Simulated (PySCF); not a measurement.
**PH (SMILES [PH]) at UPBE0/ccECP-cc-pVDZ (core potential)**

What is the vertical ionisation energy of PH at UPBE0/ccECP-cc-pVDZ (core potential)? Input form: a Python script.

The results are computed with PySCF 2.14.0.

6 further runs of the same task are left out: 6 set aside as unsound or not needed.

**What is known from experiment.**

The values here are for the free PH radical in the gas phase and its deuterated form PD, all taken from reference works. For the X ³Σ⁻ ground state, an equilibrium P–H bond length of 1.422 Å is tabulated [2]. Rotational analysis of the emission bands of ³¹P²H gives r₀ = 1.429 Å in the same state and 1.461 Å in the excited A ³Π state [3], so the bond lengthens by 0.032 Å on excitation. The r₀ values are effective lengths for the lowest vibrational level and include zero-point motion, which makes them longer than the equilibrium length by roughly 0.01 Å.

The rotational constants B₀, from the electronic emission spectrum, are 8.412 cm⁻¹ (X ³Σ⁻) and 8.025 cm⁻¹ (A ³Π) for ³¹P¹H, and 4.363 and 4.175 cm⁻¹ for the same two states of ³¹P²H [3]. Deuteration nearly halves B₀ because it almost doubles the reduced mass, while the drop from X to A in both isotopologues reflects the longer bond of the excited state. These constants also refer to the lowest vibrational level, and so lie slightly below the equilibrium constants.

The harmonic frequency ωₑ of the ground state is tabulated as 2380 cm⁻¹ [2], but this is an old value, and later measurements give about 2365 cm⁻¹. The electron affinity of the neutral radical is 1.03 eV [1].

Sources

[1] a printed reference work, on molecular dipole moments, polarizabilities and electron affinities
[2] a printed reference work, on ab initio calculations of small molecule properties
[3] a printed reference work, on spectroscopic constants of diatomic molecules

This is context; the session makes no direct comparison.

**1. The structure to begin with**

The species is PH (2 atoms), meant as a triplet with charge 0. As SMILES, `[PH]`. The coordinates come from a GFN2-xTB relaxation.

Bond lengths: P1–H2 1.399 Å.

**2. The energy at UPBE0/ccECP-cc-pVDZ (core potential)**

Contents of job.py:

```python
from pyscf import gto, dft

system = gto.M(
    atom=[
    ('P', (0.000000, 0.000000, 0.000000)),
    ('H', (0.000000, 0.000000, 1.399070)),
],
    ecp='ccecp',
    spin=2,
    max_memory=1860,
    verbose=4,
    basis='ccecp-cc-pvdz',
    charge=0,
)

calc0 = dft.UKS(system, xc='pbe0')
calc0.grids.level = 5
calc0.conv_tol = 1e-10
calc0.kernel()
if not calc0.converged:
    calc0 = calc0.newton().run(calc0.mo_coeff, calc0.mo_occ)

etot = calc0.e_tot
print('E(%s) = %.9f' % ('PBE0', etot))
```

Started as:

```sh
OMP_NUM_THREADS=1 python job.py
```

Output:

```text
PySCF version 2.14.0

[INPUT] num. atoms = 2
[INPUT] num. electrons = 6
[INPUT] charge = 0
[INPUT] spin (= nelec alpha-beta = 2S) = 2
[INPUT] symmetry False subgroup None
[INPUT] Mole.unit = angstrom
[INPUT] Symbol           X                Y                Z      unit          X                Y                Z       unit  Magmom
[INPUT]  1 P      0.000000000000   0.000000000000   0.000000000000 AA    0.000000000000   0.000000000000   0.000000000000 Bohr   0.0
[INPUT]  2 H      0.000000000000   0.000000000000   1.399070000000 AA    0.000000000000   0.000000000000   2.643859129095 Bohr   0.0

nuclear repulsion = 1.89117489089181
number of shells = 8
number of NR pGTOs = 61
number of NR cGTOs = 18
basis = ccecp-cc-pvdz
ecp = ccecp

******** <class 'pyscf.dft.uks.UKS'> ********
method = UKS
initial guess = minao
damping factor = 0
level_shift factor = 0
DIIS = <class 'pyscf.scf.diis.CDIIS'>
diis_start_cycle = 1
diis_space = 8
diis_damp = 0
SCF conv_tol = 1e-10
SCF conv_tol_grad = None
SCF max_cycles = 50
direct_scf = True
direct_scf_tol = 1e-13
number electrons alpha = 4  beta = 2
XC library pyscf.dft.libxc version 7.0.0
    S. Lehtola, C. Steigemann, M. J.T. Oliveira, and M. A.L. Marques.,  SoftwareX 7, 1–5 (2018)
XC functionals = pbe0
radial grids:
    Treutler-Ahlrichs [JCP 102, 346 (1995); DOI:10.1063/1.469408] (M4) radial grids

becke partition: Becke, JCP 88, 2547 (1988); DOI:10.1063/1.454033
pruning grids: <function nwchem_prune>
grids dens level: 5
symmetrized grids: False
atomic radii adjust function: <function treutler_atomic_radii_adjust>
small_rho_cutoff = 0
Set gradient conv threshold to 1e-05
tot grids = 67128
init E= -6.87437075450691
[... the frontier-level lines of each cycle are left out ...]

cycle= 1 E= -7.0583580176522  delta_E= -0.184  |g|= 0.051  |ddm|= 1.56
cycle= 2 E= -7.0614779880048  delta_E= -0.00312  |g|= 0.0159  |ddm|= 0.171
cycle= 3 E= -7.06175841636622  delta_E= -0.00028  |g|= 0.00735  |ddm|= 0.053
cycle= 4 E= -7.06181710844221  delta_E= -5.87e-05  |g|= 0.0011  |ddm|= 0.0188
cycle= 5 E= -7.06181858981327  delta_E= -1.48e-06  |g|= 0.000278  |ddm|= 0.00409
cycle= 6 E= -7.06181869097988  delta_E= -1.01e-07  |g|= 5.12e-05  |ddm|= 0.000891
cycle= 7 E= -7.06181869817263  delta_E= -7.19e-09  |g|= 1.5e-05  |ddm|= 0.000279
cycle= 8 E= -7.06181869878087  delta_E= -6.08e-10  |g|= 1.24e-06  |ddm|= 0.000102
cycle= 9 E= -7.06181869878395  delta_E= -3.07e-12  |g|= 1.89e-07  |ddm|= 6.16e-06
Extra cycle  E= -7.061818698784  delta_E= -5.33e-14  |g|= 6.52e-08  |ddm|= 8.42e-07
converged SCF energy = -7.061818698784  <S^2> = 2.0080512  2S+1 = 3.0053627
E(PBE0) = -7.061818699
```

It took 1.7 s on 1 thread of Arm Neoverse V1, shared host; peak memory 0.17 GiB.

**3. The doublet cation at the same level**

Contents of run.py:

```python
from pyscf import gto, dft

system = gto.Mole()
system.atom = '''
P        0.000000       0.000000       0.000000
H        0.000000       0.000000       1.399070
'''
system.verbose = 3
system.charge = 1
system.basis = 'ccecp-cc-pvdz'
system.ecp = 'ccecp'
system.spin = 1
system.max_memory = 1860
system.build()

myscf = dft.UKS(system)
myscf.xc = 'pbe0'
myscf.conv_tol = 1e-10
myscf.grids.level = 5
myscf.kernel()
if not myscf.converged:
    myscf = myscf.newton().run(myscf.mo_coeff, myscf.mo_occ)

e_final = myscf.e_tot
print('Final energy', e_final)
```

Started as:

```sh
OMP_NUM_THREADS=1 python run.py
```

Output:

```text
WARN: HOMO -0.203998260879678 >= LUMO -0.203998260879677

converged SCF energy = -6.67974503967006  <S^2> = 0.75525749  2S+1 = 2.0052506
Final energy -6.679745039670057
```

It took 1.8 s on 1 thread of Arm Neoverse V1, shared host; peak memory 0.17 GiB.

**4. Summary of results**

At UPBE0/ccECP-cc-pVDZ (core potential):

| quantity | value |
| --- | --- |
| triplet PH: total energy | -7.06182 Eh |
| triplet PH: dipole moment | 0.75 D |
| triplet PH: HOMO energy (highest over α and β) | -7.34 eV |
| triplet PH: LUMO energy (lowest over α and β) | -2.70 eV |
| triplet PH: ⟨S²⟩ | 2.008 |
| doublet cation: total energy | -6.67975 Eh |
| doublet cation: HOMO energy (highest over α and β) | -16.11 eV |
| doublet cation: LUMO energy (lowest over α and β) | -13.34 eV |
| doublet cation: ⟨S²⟩ | 0.755 |
| vertical ionisation energy (to the doublet cation) | 10.397 eV |

**Reading.** Removing an electron at fixed nuclei costs 10.40 eV (1003 kJ/mol).
